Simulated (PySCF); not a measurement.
**CCSD(T)/6-31G(d) (spherical functions) run of SF2 (SMILES FSF)**

What is the vertical singlet–triplet gap of SF2 at CCSD(T)/6-31G* (spherical functions)? 

The calculation is run with PySCF 2.14.0.

**What is known from experiment.**

Sulfur difluoride (SF$_2$), free molecule

Sulfur difluoride is a bent triatomic molecule with a singlet ground state, $\tilde{X}\,^1A_1$ [5]. The data below refer to the gas, except for one set of vibrational frequencies measured in a matrix.

Microwave spectroscopy gives an S–F bond length of $1.5921$ Å and an F–S–F angle of $98.20^\circ$, as compiled in a reference work [2]. A second compilation lists $158.8$ pm and $98^\circ$ [1]. The two lengths differ by about $0.4$ pm, while the angles agree to the nearest degree.

The electric dipole moment is tabulated as $3.50 \times 10^{-30}$ C m [3] and as $1.05$ D [4], which are the same value to the precision quoted.

For the vibrational fundamentals of the ground state, a compilation of gas-phase spectroscopy gives $840$ cm$^{-1}$ for the symmetric stretch $\nu_1$, $357$ cm$^{-1}$ for the bend $\nu_2$ and $809$ cm$^{-1}$ for the antisymmetric stretch $\nu_3$ [7]. Later high-resolution work on the gas places $\nu_3$ a few wavenumbers higher. Compiled values for the matrix-isolated molecule are $825.4$, $357.5$ and $799.2$ cm$^{-1}$ in the same order [6]. The matrix values of the two stretches are thus lower by about $15$ and $10$ cm$^{-1}$, whereas the bend is almost unchanged. Anharmonicity puts the observed stretching fundamentals below the corresponding harmonic frequencies, by roughly $10$ cm$^{-1}$.

Three $5p$ Rydberg states have been observed by mass-selective (3+1) resonance-enhanced multiphoton ionization of $^{32}$SF$_2$, made by a pulsed discharge through SF$_6$ and argon in a molecular beam [5]. Their 0–0 band origins, given as three-photon energies above the vibrationless level of the ground state, are $71837$ cm$^{-1}$ for $\tilde{K}(5p_1)$, $72134$ cm$^{-1}$ for $\tilde{L}(5p_2)$ and $72336$ cm$^{-1}$ for $\tilde{M}(5p_3)$ [5]. These are energies between vibrational levels, and neither vertical excitation energies nor maxima of one-photon absorption. The symmetric S–F stretch, read from the band intervals of each progression, is $915$ cm$^{-1}$ in $\tilde{K}$, $912$ cm$^{-1}$ in $\tilde{L}$ and $926$ cm$^{-1}$ in $\tilde{M}$ [5]. These three frequencies describe the excited states and are to be compared with calculations on those states, not on the ground state.

Sources

[1] a printed reference work, on bonding and geometry of period 3 fluorides
[2] a printed reference work, on gas-phase molecular structures of inorganic molecules
[3] a printed reference work, on dipole and quadrupole moments of gas molecules
[4] a printed reference work, on electric dipole moments of small molecules
[5] "Observation of the 5p Rydberg states of sulfur difluoride radical by resonance-enhanced multiphoton ionization spectroscopy" (2008, arXiv:0808.1200)
[6] a printed reference work, on vibrational frequencies of triatomic metal halide molecules
[7] a printed reference work, on vibrational frequencies of triatomic metal halides

The runs below aren't set against these values.

## 1. The structure to begin with

SF2 has 3 atoms, charge 0, and is taken as a singlet. SMILES: `FSF`. The shape is that of a GFN2-xTB optimisation.

Bond lengths: F1–S2 1.632 Å, S2–F3 1.632 Å. Angles: F1–S2–F3 97.2°.

## 2. The energy at CCSD(T)/6-31G(d) (spherical functions)

The input, job.py:

```python
# sulfur difluoride
from pyscf import gto, cc

mol = gto.Mole()
mol.atom = '''
F      0.859334     2.138263     0.708780
S     -1.184783     0.248915    -0.620473
F      0.325449    -2.387159    -0.088307
'''
mol.spin = 0
mol.verbose = 3
mol.unit = 'bohr'
mol.charge = 0
mol.max_memory = 1860
mol.basis = '6-31g*'
mol.build()

mf = mol.RHF()
mf.conv_tol = 1e-10
mf.kernel()
if not mf.converged:
    mf = mf.newton().run(mf.mo_coeff, mf.mo_occ)

mycc = cc.CCSD(mf, frozen=7)
mycc.kernel()
e_t = mycc.ccsd_t()
etot = mycc.e_tot + e_t
print('Final energy', etot)
```

On the command line:

```console
$ OMP_NUM_THREADS=1 python job.py
```

Log:

```text
converged SCF energy = -596.305408452297
E(CCSD) = -596.7881456358654  E_corr = -0.4827371835684061
CCSD(T) correction = -0.0113620656264919
Final energy -596.7995077014918
```

It took 1.9 s on 1 thread of Arm Neoverse V2, shared host; peak memory 0.14 GiB.

## 3. The triplet

The input, calc.py:

```python
from pyscf import gto, scf, cc

molecule = gto.M(
    atom='F 0.454740 1.131520 0.375070; S -0.626960 0.131720 -0.328340; F 0.172220 -1.263230 -0.046730',
    basis='6-31g*',
    max_memory=1860,
    charge=0,
    spin=2,
    verbose=4,
)

myscf = scf.UHF(molecule)
myscf.conv_tol = 1e-10
myscf.kernel()
if not myscf.converged:
    myscf = myscf.newton().run(myscf.mo_coeff, myscf.mo_occ)

mycc = cc.CCSD(myscf, frozen=7)
mycc.kernel()
e_t = mycc.ccsd_t()
e_tot = mycc.e_tot + e_t
print(f'total energy: {e_tot:.8f} hartree')
```

On the command line:

```console
$ OMP_NUM_THREADS=1 python calc.py
```

Log:

```text
PySCF version 2.14.0

[INPUT] num. atoms = 3
[INPUT] num. electrons = 34
[INPUT] charge = 0
[INPUT] spin (= nelec alpha-beta = 2S) = 2
[INPUT] symmetry False subgroup None
[INPUT] Mole.unit = angstrom
[INPUT] Symbol           X                Y                Z      unit          X                Y                Z       unit  Magmom
[INPUT]  1 F      0.454740000000   1.131520000000   0.375070000000 AA    0.859334057885   2.138262904468   0.708779577541 Bohr   0.0
[INPUT]  2 S     -0.626960000000   0.131720000000  -0.328340000000 AA   -1.184782691057   0.248914725128  -0.620472675740 Bohr   0.0
[INPUT]  3 F      0.172220000000  -1.263230000000  -0.046730000000 AA    0.325448633173  -2.387158732334  -0.088306901801 Bohr   0.0

nuclear repulsion = 110.880898180369
number of shells = 20
number of NR pGTOs = 105
number of NR cGTOs = 46
basis = 6-31g*
ecp = {}

******** <class 'pyscf.scf.uhf.UHF'> ********
method = UHF
initial guess = minao
damping factor = 0
level_shift factor = 0
DIIS = <class 'pyscf.scf.diis.CDIIS'>
diis_start_cycle = 1
diis_space = 8
diis_damp = 0
SCF conv_tol = 1e-10
SCF conv_tol_grad = None
SCF max_cycles = 50
direct_scf = True
direct_scf_tol = 1e-13
number electrons alpha = 18  beta = 16
Set gradient conv threshold to 1e-05
init E= -596.384416532962
[... the frontier-level lines of each cycle are left out ...]


cycle= 1 E= -596.118780640342  delta_E= 0.266  |g|= 0.45  |ddm|= 1.66
cycle= 2 E= -596.183968857436  delta_E= -0.0652  |g|= 0.277  |ddm|= 0.577
cycle= 3 E= -596.211681714489  delta_E= -0.0277  |g|= 0.0476  |ddm|= 0.186
cycle= 4 E= -596.213551989794  delta_E= -0.00187  |g|= 0.0169  |ddm|= 0.0634
cycle= 5 E= -596.214068938903  delta_E= -0.000517  |g|= 0.00721  |ddm|= 0.0434
cycle= 6 E= -596.214212847648  delta_E= -0.000144  |g|= 0.00291  |ddm|= 0.0267
cycle= 7 E= -596.214236503491  delta_E= -2.37e-05  |g|= 0.00114  |ddm|= 0.0115
cycle= 8 E= -596.214239707183  delta_E= -3.2e-06  |g|= 0.000422  |ddm|= 0.00391
cycle= 9 E= -596.214240063338  delta_E= -3.56e-07  |g|= 0.000186  |ddm|= 0.00123
cycle= 10 E= -596.214240093439  delta_E= -3.01e-08  |g|= 7.41e-05  |ddm|= 0.000272
cycle= 11 E= -596.214240100577  delta_E= -7.14e-09  |g|= 1.63e-05  |ddm|= 0.000184
cycle= 12 E= -596.214240100973  delta_E= -3.95e-10  |g|= 8.21e-06  |ddm|= 4.05e-05
cycle= 13 E= -596.21424010105  delta_E= -7.73e-11  |g|= 3.17e-06  |ddm|= 1.46e-05
Extra cycle  E= -596.214240101061  delta_E= -1.07e-11  |g|= 1.77e-06  |ddm|= 3.86e-06
converged SCF energy = -596.214240101061  <S^2> = 2.0295229  2S+1 = 3.0196178

******** <class 'pyscf.cc.uccsd.UCCSD'> ********
CC2 = 0
CCSD nocc = (np.int64(11), np.int64(9)), nmo = (39, 39)
frozen orbitals 7
max_cycle = 50
direct = 0
conv_tol = 1e-07
conv_tol_normt = 1e-06
diis_space = 6
diis_start_cycle = 0
diis_start_energy_diff = 1e+09
Init t2, MP2 energy = -0.460818217379666
Init E_corr(UCCSD) = -0.460818217382057
cycle = 1  E_corr(UCCSD) = -0.455532534588563  dE = 0.00528568279  norm(t1,t2) = 0.109591
cycle = 2  E_corr(UCCSD) = -0.471211488551999  dE = -0.015678954  norm(t1,t2) = 0.0353179
cycle = 3  E_corr(UCCSD) = -0.470780334487347  dE = 0.000431154065  norm(t1,t2) = 0.026029
cycle = 4  E_corr(UCCSD) = -0.474075002250066  dE = -0.00329466776  norm(t1,t2) = 0.0133749
cycle = 5  E_corr(UCCSD) = -0.473976818241536  dE = 9.81840085e-05  norm(t1,t2) = 0.00376153
cycle = 6  E_corr(UCCSD) = -0.473785860349346  dE = 0.000190957892  norm(t1,t2) = 0.00127171
cycle = 7  E_corr(UCCSD) = -0.473815781573301  dE = -2.9921224e-05  norm(t1,t2) = 0.000396568
cycle = 8  E_corr(UCCSD) = -0.473827134122524  dE = -1.13525492e-05  norm(t1,t2) = 0.000144644
cycle = 9  E_corr(UCCSD) = -0.473827717894114  dE = -5.8377159e-07  norm(t1,t2) = 5.38138e-05
cycle = 10  E_corr(UCCSD) = -0.473827023088633  dE = 6.94805481e-07  norm(t1,t2) = 2.6491e-05
cycle = 11  E_corr(UCCSD) = -0.473827206832274  dE = -1.83743641e-07  norm(t1,t2) = 9.32572e-06
cycle = 12  E_corr(UCCSD) = -0.473827090834387  dE = 1.15997887e-07  norm(t1,t2) = 5.35506e-06
cycle = 13  E_corr(UCCSD) = -0.473827063217082  dE = 2.76173048e-08  norm(t1,t2) = 3.76535e-06
cycle = 14  E_corr(UCCSD) = -0.473826966797623  dE = 9.6419459e-08  norm(t1,t2) = 3.06348e-06
cycle = 15  E_corr(UCCSD) = -0.473826963338161  dE = 3.45946199e-09  norm(t1,t2) = 2.16233e-06
cycle = 16  E_corr(UCCSD) = -0.473827004748583  dE = -4.14104219e-08  norm(t1,t2) = 1.30261e-06
cycle = 17  E_corr(UCCSD) = -0.473827019860523  dE = -1.51119399e-08  norm(t1,t2) = 6.30294e-07
UCCSD converged
E(UCCSD) = -596.6880671209211  E_corr = -0.4738270198605226
UCCSD(T) correction = -0.0119213177246945
total energy: -596.69998844 hartree
```

Run time: 7.5 s. Hardware: 1 thread of Arm Neoverse V2, shared host; peak memory 0.19 GiB.

## 4. Results

Level: CCSD(T)/6-31G* (spherical functions), 7 core orbitals frozen.

| quantity | value |
| --- | --- |
| singlet: total energy | -596.79951 Eh |
| singlet: dipole moment (Hartree–Fock density) | 1.92 D |
| singlet: HOMO energy (Hartree–Fock orbitals) | -10.95 eV |
| singlet: LUMO energy (Hartree–Fock orbitals) | 2.40 eV |
| singlet: HOMO–LUMO gap (Hartree–Fock orbitals) | 13.35 eV |
| singlet: correlation energy (7 core orbitals frozen) | -494.1 mEh |
| singlet: (T) correction | -11.36 mEh |
| singlet: T1 diagnostic | 0.015 |
| triplet: total energy | -596.69999 Eh |
| triplet: dipole moment (Hartree–Fock density) | 1.68 D |
| triplet: HOMO energy (Hartree–Fock orbitals) (highest over α and β) | -8.36 eV |
| triplet: LUMO energy (Hartree–Fock orbitals) (lowest over α and β) | 0.05 eV |
| triplet: correlation energy (7 core orbitals frozen) | -485.7 mEh |
| triplet: (T) correction | -11.92 mEh |
| triplet: ⟨S²⟩ of the reference determinant | 2.030 |
| triplet: T1 diagnostic | 0.022 |
| vertical energy of the triplet above the singlet | 2.708 eV |

What this shows: At this shape the triplet lies 2.71 eV (261 kJ/mol) above the singlet. Mulliken charges (singlet) of the mean-field density run from -0.46 on F1 to +0.91 on S2; they depend strongly on the basis. The triples (singlet) make up 2.3 % of the correlation energy. The triples (triplet) make up 2.5 % of the correlation energy.
